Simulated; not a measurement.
# Sn: substituted relatives, part 4 of 4

Aim: put other elements on the sites of Sn (Sn → Ge; Sn → Ru), relax each crystal within the symmetry of the start, and see how size, gap and stability follow.

DFT PBEsol, scalar-relativistic, plane waves, PAW. Earlier steps stand in the parts before.

## (10) Comparison

```
   swap  formula  volume (Å³/atom)  a (Å)  b (Å)  c (Å)  gap (eV)  space group
   none       Sn             34.98  4.625  4.625  4.625     metal  Fd-3m (227)
Sn → Ge       Ge             22.85  4.013  4.013  4.013     metal  Fd-3m (227)
Sn → Ru       Ru             19.59  3.812  3.812  3.812     metal  Fd-3m (227)
```

Lengths are those of the computed cell.

## (11) Outcome

This closing draws on all 4 parts.

| quantity | value |
| --- | --- |
| Sn → Ge (Ge) | 22.85 Å³/atom, gap none (metal) |
| Sn → Ru (Ru) | 19.59 Å³/atom, gap none (metal) |

What this shows: Per atom and against the relaxed parent, Ge is the largest of the new crystals (-34.7 %) and Ru the smallest (-44.0 %). All of them are metals at this level. Against the measured lattice constant a of Ge, 5.658 Å (quoted in “Highly heterogeneous epitaxy of flexoelectric BaTiO3-δ membrane on Ge”, 2022, pmc:9151678), the calculated 5.676 Å is off by +0.3 %. 2 values of this kind are on record in papers (5.6578 to 5.658 Å); this one was drawn at random among those near their median. That is the cell relaxed with PBEsol. The calculation is for a static lattice.

Real Ge has a narrow gap, which semilocal functionals close or nearly close; near the undistorted cell a metallic reading is the functional's, not the solid's.

Wall time of the runs with 2 atoms in the input: PBEsol single point (2 runs), 0.97 to 2 s each; PBEsol cell relaxation (5 runs), 7.4 to 17 s each. They ran on one thread of AMD EPYC 9R45 (Zen 5) or Arm Neoverse V1. Launch command: `dft run input.yaml --threads 1 --pin off --max-ram 2560MiB --backend cpu --events-out ev --progress --plain --runs-dir out`. The times give a sense of scale, and aren't a controlled comparison. The hosts were shared, so the times are rough. The program was a development build.
